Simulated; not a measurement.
# CN (SMILES [C]#N) at 6 levels

Aim: a comparison of 6 runs (U-r2SCAN/3-21G, U-revPBE/3-21G, U-wB97X/3-21G, UPBE0/6-31G, USVWN5/6-31G, UCCSDT(Q)/6-31G) of CN. 

Program for the calculation: unnamed code.

77 further runs of the same task are left out: 77 set aside as unsound or not needed.

**What is known from experiment.**

**Q: What is the bond length?**
A: Reference works give 1.1718 Å for the gas-phase molecule in its ²Σ ground state [1, 2]. This is the equilibrium separation, derived from molecular spectroscopy [1].

**Q: Where does the C–N stretch lie?**
A: The compiled harmonic wavenumber of gaseous ¹²C¹⁴N is 2068.705 cm⁻¹ [1], the value to set beside a harmonic calculation. Anharmonicity lowers the observed fundamental by roughly 26 cm⁻¹. A gas-phase fundamental of 2046.16 cm⁻¹, quoted from earlier work [4], lies only 22.5 cm⁻¹ below the harmonic value and so appears about 4 cm⁻¹ too high. In solid argon, infrared spectra place the band at 2044.4 cm⁻¹ [3, 4], and that of ¹³CN at 2002.2 cm⁻¹ [4]. These are fundamentals of the trapped radical, which the matrix may shift slightly from the gas.

**Q: What is known of electronic excitation, ionisation and electron attachment?**
A: Laser-induced fluorescence in acetonitrile or methane/nitrogen plasmas excites the B ²Σ⁺ ← X ²Σ⁺ transition at 387 nm [7]; this is a pump wavelength, not a measured absorption maximum. The compiled first ionisation energy is 14 eV [11], a rounded value. For the electron affinity, reference works give 3.82 eV [5] and 3.862 eV [6]; the second agrees with the accepted value, while the first is older and slightly low.

**Q: How strong is the bond, and what is the enthalpy of formation?**
A: The compiled dissociation energy D₀ is 755.6 kJ/mol [10], roughly 10 kJ/mol above the value now accepted. Compiled enthalpies of formation of the gas are 423 ± 4 kJ/mol [8] and, at 0 K, 456 ± 12 kJ/mol [9]. Both are old values, lying on either side of the roughly 440 kJ/mol now accepted, and the difference between them is far too large to come from temperature. None of these three energies is suited to a fine test.

Sources

[1] a printed reference work, on spectroscopic constants of diatomic molecules
[2] a printed reference work, on bond properties of heteronuclear diatomic molecules
[3] "Cyanides, Isocyanides, and Hydrides of Zn, Cd and Hg from Metal Atom and HCN Reactions: Matrix Infrared Spectra and Electronic Structure Calculations" (2021, doi:10.1002/cphc.202100011)
[4] "(Noble Gas) n ‐NC+ Molecular Ions in Noble Gas Matrices: Matrix Infrared Spectra and Electronic Structure Calculations" (2021, doi:10.1002/chem.202103142)
[5] a printed reference work, on molecular dipole moments, polarizabilities and electron affinities
[6] a printed reference work, on electron affinities and ionization of atoms and molecules
[7] a printed reference work, on laser-induced fluorescence detection of plasma species
[8] a printed reference work, on thermochemical and electrochemical data tables
[9] a printed reference work, on standard thermodynamic properties of substances
[10] a printed reference work, on spatial-energy parameters and molecular dissociation energies
[11] a printed reference work, on molecular orbital description of homonuclear diatomic molecules

The runs below aren't set against these values.

**1. The molecule**

CN: 2 atoms, total charge 0, spin state doublet. As SMILES, `[C]#N`. The N2–C1 distance was set to 2.900 Å, away from the relaxed value.

**2. The energy at U-r2SCAN/3-21G (run 1)**

run.yaml

```yaml
crystal:
  periodic: [false, false, false]
  atoms:
    - {symbol: C, position_ang: [1.982382, -0.641594, 1.020791]}
    - {symbol: "N", position_ang: [-0.495600, 0.160400, -0.255200]}
basis:
  gaussian: {orbitals: 3-21G.json}
total_charge: 0
magnetization: {spin_polarized: true, initial_magnetization: 1}
hamiltonian: {xc: r2scan}
accuracy: high
```

The basis set 3-21G is read from a file made from the Basis Set Exchange's data (not shown).

Command:

```sh
dft run run.yaml --threads 1 --pin off --max-ram 2610MiB --events-out events.jsonl --progress --plain --runs-dir runs
```

The program printed:

```text
Warning: RAYON_NUM_THREADS=1 ignored (pool sized by the plan → 1); use --threads N
Functional definition: r2SCAN
  name "r2SCAN"
  parameter k0 = 0.174
  parameter k1 = 0.065
  parameter a1 = 4.9479
  exchange = r2scan_x(k0 = k0, k1 = k1, a1 = a1)
  correlation = r2scan_c
375 factors; integrals over basis functions are off by at most 3.9e-9 eV
mean field evaluation 1: about -2468.1517 eV, gradient 5.4e1 eV
mean field evaluation 2: about -2251.7721 eV, gradient 1.4e2 eV
mean field evaluation 4: about -2395.0467 eV, gradient 7.4e1 eV
mean field evaluation 8: about -2500.0303 eV, gradient 3.8e0 eV
mean field evaluation 16: about -2500.7086 eV, gradient 6.4e-1 eV
mean field evaluation 32: about -2500.7345 eV, gradient 5.3e-3 eV
mean field evaluation 64: about -2500.7148 eV, gradient 2.2e-1 eV
mean field -2500.73453178 eV, -91.9002989840 hartree, gradient 1.8e-8 eV, S^2 2.644519; 6 other end points of the search recorded, 0 dependent functions left out
reference -2500.73453218 eV, -91.9002989990 hartree; 7, 6 occupied and 11, 12 virtual orbitals, 375 factors
Total energy: -2500.73453218 eV, -91.9002989990 hartree
```

Wall time 5.7 s (1 thread of Intel Xeon Platinum 8375C at 2.90GHz (Ice Lake), shared host); peak memory 0.15 GiB.

**3. A single-point energy at U-revPBE/3-21G (run 2)**

molecule.yaml

```yaml
crystal:
  periodic: [false, false, false]
  atoms:
    - {symbol: C, position_ang: [1.982382, -0.641594, 1.020791]}
    - {symbol: "N", position_ang: [-0.495600, 0.160400, -0.255200]}
basis:
  gaussian: {orbitals: 3-21G.json}
magnetization: {spin_polarized: true, initial_magnetization: 1}
hamiltonian: {xc: {name: revPBE}}
accuracy: high
```

The basis set 3-21G is read from a file made from the Basis Set Exchange's data (not shown).

Command:

```sh
dft run molecule.yaml --threads 1 --pin off --max-ram 2610MiB --events-out events.jsonl --progress --plain --runs-dir runs
```

The program printed:

```text
Warning: RAYON_NUM_THREADS=1 ignored (pool sized by the plan → 1); use --threads N
Functional definition: revPBE
  name "revPBE"
  parameter kappa = 1.245
  parameter beta = 0.06672455060314922
  exchange = pbe_x(kappa = kappa, mu = beta*pi^2/3)
  correlation = pbe_c(beta = beta)
375 factors; integrals over basis functions are off by at most 3.9e-9 eV
mean field evaluation 1: about -2469.1774 eV, gradient 5.6e1 eV
mean field evaluation 2: about -2239.4757 eV, gradient 1.5e2 eV
mean field evaluation 4: about -2396.6667 eV, gradient 7.4e1 eV
mean field evaluation 8: about -2500.5262 eV, gradient 3.5e0 eV
mean field evaluation 16: about -2501.0387 eV, gradient 4.1e-6 eV
mean field evaluation 32: about -2501.0387 eV, gradient 5.9e-7 eV
mean field evaluation 64: about -2500.9590 eV, gradient 2.3e-1 eV
mean field -2501.03870046 eV, -91.9114769772 hartree, gradient 7.9e-8 eV, S^2 2.577455; 9 other end points of the search recorded, 0 dependent functions left out
reference -2501.03870203 eV, -91.9114770347 hartree; 7, 6 occupied and 11, 12 virtual orbitals, 375 factors
Total energy: -2501.03870203 eV, -91.9114770347 hartree
```

Run time: 2 s. Hardware: 1 thread of Intel Xeon Platinum 8375C at 2.90GHz (Ice Lake), shared host; peak memory 0.11 GiB.

Runs 3 to 5 aren't shown in full; the table further down has their settings and results.

**4. The energy at UCCSDT(Q)/6-31G (run 6)**

in.yaml

```yaml
crystal:
  periodic: [false, false, false]
  atoms:
    - {symbol: C, position_ang: [1.982382, -0.641594, 1.020791]}
    - {symbol: N, position_ang: [-0.495600, 0.160400, -0.255200]}
basis:
  gaussian: {orbitals: 6-31G}
magnetization: {spin_polarized: true, initial_magnetization: 1}
correlation: {method: ccsdt_q, frozen_orbitals: {C: 1, "N": 1}}
accuracy: high
scf: {omitted_lower_state_checks: [cluster_reference, increment]}
```

Command:

```sh
dft run in.yaml --threads 1 --pin off --max-ram 2610MiB --events-out events.jsonl --progress --plain --runs-dir runs
```

The program printed:

```text
Warning: RAYON_NUM_THREADS=1 ignored (pool sized by the plan → 1); use --threads N
[... 18 lines left out ...]
2 core orbitals not correlated: weight in the atoms' cores, before any rotation towards them, 1.000 or more for the frozen orbitals, at most 0.000 for the correlated occupied ones
[... 149 lines left out ...]
Total energy: -2507.12038738 eV, -92.1349748488 hartree
Checks for a lower state left out: cluster_reference, increment
```

Wall time 5.1 s (1 thread of Intel Xeon Platinum 8375C at 2.90GHz (Ice Lake), shared host); peak memory 0.13 GiB.

**5. The series**

```csv
run,level,frozen core orbitals,energy (Eh),⟨S²⟩,wall time
1,U-r2SCAN/3-21G,–,-91.900299,2.645,5.7 s
2,U-revPBE/3-21G,–,-91.911477,2.577,2 s
3,U-wB97X/3-21G,–,-91.922728,2.688,9.3 s
4,UPBE0/6-31G,–,-92.320203,2.663,1.1 s
5,USVWN5/6-31G,–,-91.570748,2.536,1.1 s
6,UCCSDT(Q)/6-31G,2,-92.134975,2.755,5.1 s
```

**6. Outcome**

| quantity | value |
| --- | --- |
| run 6: total energy | -92.13497 Eh |
| run 6: correlation energy (2 core orbitals frozen) | -72.7 mEh |
| run 6: ⟨S²⟩ of the reference determinant | 2.755 |
| run 6: T1 diagnostic | 0.005 |

What this shows: Totals of different functionals can't be ranked against each other. Spin contamination of the reference: run 6 ⟨S²⟩ = 2.76, run 3 ⟨S²⟩ = 2.69, run 4 ⟨S²⟩ = 2.66, run 1 ⟨S²⟩ = 2.64, run 2 ⟨S²⟩ = 2.58, run 5 ⟨S²⟩ = 2.54. Where it is this large, the reference is a mixture of spin states, and values that rest on it are in doubt. All runs together took 24 s, the longest 9.3 s.
